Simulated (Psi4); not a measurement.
# B2PLYP/cc-pVDZ (density fitting, density fitting for correlation, sweep point 4) run of C2H2Cl2 (SMILES Cl/C=C/Cl)

What is the vertical ionisation energy of C2H2Cl2 at B2PLYP/cc-pVDZ (density fitting, density fitting for correlation, sweep point 4)? 

Program for the calculation: Psi4 1.11.

4 further runs of the same task are left out: 4 set aside as unsound or not needed.

**Experimental background.**

Q: How strongly does each isomer bind a positron?
A: Resonant annihilation in low-pressure gas gives binding energies of 66 ± 10 meV for the cis isomer and 14 ± 3 meV for the trans isomer [1]. The cis error bar is large because of additional uncertainties in the measurement [1].

Q: What is the dipole moment?
A: Reference works give 1.90 D [2] and 1.89 D [3] for the cis isomer. In the trans isomer the dipole vanishes by symmetry.

Q: What is the polarisability?
A: A reference work gives a mean electronic polarisability of 7.78 × 10⁻²⁴ cm³ [5]. This is an older value and not a fine test of a calculation.

Q: Where does ionisation begin?
A: Photoelectron spectra taken at 22.3 eV show signal from about 9.5 eV for both isomers, due to ionisation into the X state of the cation [4]. This onset lies below the vertical ionisation energy, which is what a calculation at the fixed neutral geometry gives.

Q: Where does the molecule absorb in the ultraviolet?
A: The broad absorption peaks near 190 nm (6.5 eV) for cis and near 200 nm (6.2 eV) for trans, as quoted from earlier work [4]. Its assignment to a π → π* transition draws on calculated excitation energies [4]. A band maximum is only an approximate measure of the vertical excitation energy.

Sources

[1] "Effect of chlorination on positron binding to hydrocarbons: experiment and theory" (2021, arXiv:2104.05338)
[2] a printed reference work, on selected electric dipole moments of small molecules
[3] a printed reference work, on dipole moments and molecular geometry
[4] "Ultrafast photochemical processes in 1,2-dichloroethene measured with a universal XUV probe" (2024, doi:10.1039/d4cp02952f)
[5] a printed reference work, on dielectric and polar properties of organic molecules

The runs below aren't set against these values.

### Step 1. The molecule

C2H2Cl2 has 6 atoms, charge 0, and is taken as a singlet. SMILES: `Cl/C=C/Cl`. The coordinates come from a PBE0-D4/def2-TZVP relaxation.

Bond lengths: Cl1–C2 1.714 Å, C2–C3 1.322 Å, C3–Cl4 1.714 Å, C2–H5 1.082 Å, C3–H6 1.082 Å. Angles: Cl1–C2–C3 121.7°, C2–C3–Cl4 121.7°, Cl1–C2–H5 114.9°, C3–C2–H5 123.4°, C2–C3–H6 123.4°, Cl4–C3–H6 114.9°.

### Step 2. The energy at B2PLYP/cc-pVDZ (density fitting, density fitting for correlation, sweep point 4)

c2h2cl2.inp

```
memory 1600 mb

molecule molecule1 {
  0 1
  Cl     3.26213972    -0.50595527     2.32457100
  C      1.15940367    -0.44436910    -0.13796890
  C     -1.15942257     0.44435020     0.13793111
  Cl    -3.26219641     0.50595527    -2.32451431
  H      1.87855784    -1.18102214    -1.90376679
  H     -1.87848225     1.18100324     1.90376679
  units bohr
  symmetry c1
}

set basis cc-pVDZ
set puream true
set scf_type df
set dft_radial_points 99
set dft_spherical_points 590
set num_frozen_docc 12
set d_convergence 1e-05
set e_convergence 1e-05

energy("b2plyp")
```

Started as:

```bash
$ psi4 c2h2cl2.inp c2h2cl2.out -n 1
```

c2h2cl2.out:

```text
[...]
  Running in c1 symmetry.
[...]
  Nuclear repulsion =  176.654995028988395
[...]
  Multiplicity = 1
[...]
  Nalpha       = 24
  Nbeta        = 24
[...]
    Number of basis functions: 74
[...]
   @DF-RKS iter   1:  -997.17967227313034   -1.18101e-01   4.29836e-03 ADIIS/DIIS
[...]
   @DF-RKS iter   6:  -997.23988849948080   -1.15121e-06   4.07727e-06 DIIS
[...]
    Orbital Energies [Eh]
    ---------------------
    Doubly Occupied:
       1A   -102.936432     2A   -102.936429     3A    -10.703781
       4A    -10.702523     5A     -9.933761     6A     -9.933740
       7A     -7.573615     8A     -7.573611     9A     -7.566392
      10A     -7.566389    11A     -7.566182    12A     -7.566179
      13A     -1.030746    14A     -0.987797    15A     -0.844072
      16A     -0.684126    17A     -0.560394    18A     -0.558059
      19A     -0.469873    20A     -0.462891    21A     -0.413134
      22A     -0.387330    23A     -0.382300    24A     -0.301909
[...]
  @DF-RKS Final Energy:  -997.23988849948080
   => Energetics <=
    Nuclear Repulsion Energy =            176.6549950289883952
    One-Electron Energy =               -1725.3197291903907171
    Two-Electron Energy =                 583.9008929662088576
    DFT Exchange-Correlation Energy =     -32.4760473042873841
    Empirical Dispersion Energy =           0.0000000000000000
    VV10 Nonlocal Energy =                  0.0000000000000000
    Total Energy =                       -997.2398884994807986
[...]
 Multipole Moments:
 ------------------------------------------------------------------------------------
     Multipole            Electronic (a.u.)      Nuclear  (a.u.)        Total (a.u.)
 ------------------------------------------------------------------------------------
 L = 1.  Multiply by 2.5417464519 to convert [e a0] to [Debye]
 Dipole X            :         -0.0000891            0.0000655           -0.0000236
 Dipole Y            :          0.0000126           -0.0000093            0.0000033
 Dipole Z            :         -0.0000084           -0.0000278           -0.0000362
 Magnitude           :                                                    0.0000434
[...]
```

Wall time 10 s (1 thread of Intel Xeon at 2.70GHz, shared host); peak memory 0.91 GiB.

### Step 3. The doublet cation, same level

job.inp

```
memory 1.6 GB

molecule m {
  1 2
  Cl     3.26213972    -0.50595527     2.32457100
  C      1.15940367    -0.44436910    -0.13796890
  C     -1.15942257     0.44435020     0.13793111
  Cl    -3.26219641     0.50595527    -2.32451431
  H      1.87855784    -1.18102214    -1.90376679
  H     -1.87848225     1.18100324     1.90376679
  units bohr
  symmetry c1
}

set basis cc-pVDZ
set reference uks
set puream true
set scf_type df
set dft_radial_points 99
set dft_spherical_points 590
set num_frozen_docc 12
set d_convergence 1e-05
set e_convergence 1e-05
set maxiter 100

E, wfn = energy("b2plyp", return_wfn=True)
print_variables()
```

Started as:

```bash
$ psi4 job.inp job.out -n 1
```

job.out:

```text
[...]
  Running in c1 symmetry.
[...]
  Nuclear repulsion =  176.654995028988395
[...]
  Multiplicity = 2
[...]
  Nalpha       = 24
  Nbeta        = 23
[...]
    Number of basis functions: 74
[...]
   @DF-UKS iter   1:  -996.86003675187226    2.01534e-01   3.06699e-03 DIIS/ADIIS
[...]
   @DF-UKS iter   8:  -996.89716551984725   -2.16043e-06   1.76114e-06 DIIS
[...]
   @S^2 Observed:                7.565300874E-01
[...]
    Orbital Energies [Eh]
    ---------------------
    Alpha Occupied:
       1A   -103.198075     2A   -103.198068     3A    -10.989484
       4A    -10.988187     5A    -10.192827     6A    -10.192805
       7A     -7.831557     8A     -7.831551     9A     -7.830304
      10A     -7.830297    11A     -7.823216    12A     -7.823209
      13A     -1.298463    14A     -1.241053    15A     -1.119497
      16A     -0.938716    17A     -0.816525    18A     -0.814571
      19A     -0.733314    20A     -0.716134    21A     -0.666198
      22A     -0.624946    23A     -0.621254    24A     -0.575098
    Alpha Virtual:
      25A     -0.228095    26A     -0.160808    27A     -0.108100
[...]
  @DF-UKS Final Energy:  -996.89716551984725
   => Energetics <=
    Nuclear Repulsion Energy =            176.6549950289883952
    One-Electron Energy =               -1713.0800766610254868
    Two-Electron Energy =                 571.8313552271026765
    DFT Exchange-Correlation Energy =     -32.3034391149129050
    Empirical Dispersion Energy =           0.0000000000000000
    VV10 Nonlocal Energy =                  0.0000000000000000
    Total Energy =                       -996.8971655198472490
[...]
 Multipole Moments:
 ------------------------------------------------------------------------------------
     Multipole            Electronic (a.u.)      Nuclear  (a.u.)        Total (a.u.)
 ------------------------------------------------------------------------------------
 L = 1.  Multiply by 2.5417464519 to convert [e a0] to [Debye]
 Dipole X            :         -0.0000737            0.0000655           -0.0000082
 Dipole Y            :          0.0000104           -0.0000093            0.0000011
 Dipole Z            :         -0.0000039           -0.0000278           -0.0000318
 Magnitude           :                                                    0.0000328
[...]
```

Wall time 17 s (1 thread of Intel Xeon at 2.70GHz, shared host); peak memory 0.91 GiB.

### Step 4. Results

Level: B2PLYP/cc-pVDZ (density fitting, density fitting for correlation, sweep point 4), 12 core orbitals frozen.

| quantity | value |
| --- | --- |
| singlet C2H2Cl2: total energy | -997.41769 Eh |
| singlet C2H2Cl2: HOMO energy (SCF part's orbitals) | -8.22 eV |
| singlet C2H2Cl2: LUMO energy (SCF part's orbitals) | 1.14 eV |
| singlet C2H2Cl2: HOMO–LUMO gap (SCF part's orbitals) | 9.35 eV |
| doublet cation: total energy | -997.07034 Eh |
| doublet cation: HOMO energy (SCF part's orbitals) (highest over α and β) | -15.65 eV |
| doublet cation: LUMO energy (SCF part's orbitals) (lowest over α and β) | -10.43 eV |
| doublet cation: ⟨S²⟩ | 0.757 |
| vertical ionisation energy (to the doublet cation) | 9.452 eV |

What this shows: The vertical ionisation energy comes to 9.45 eV (912 kJ/mol). −ε(HOMO) before ionisation, 8.22 eV, is 1.24 eV below this ionisation energy.
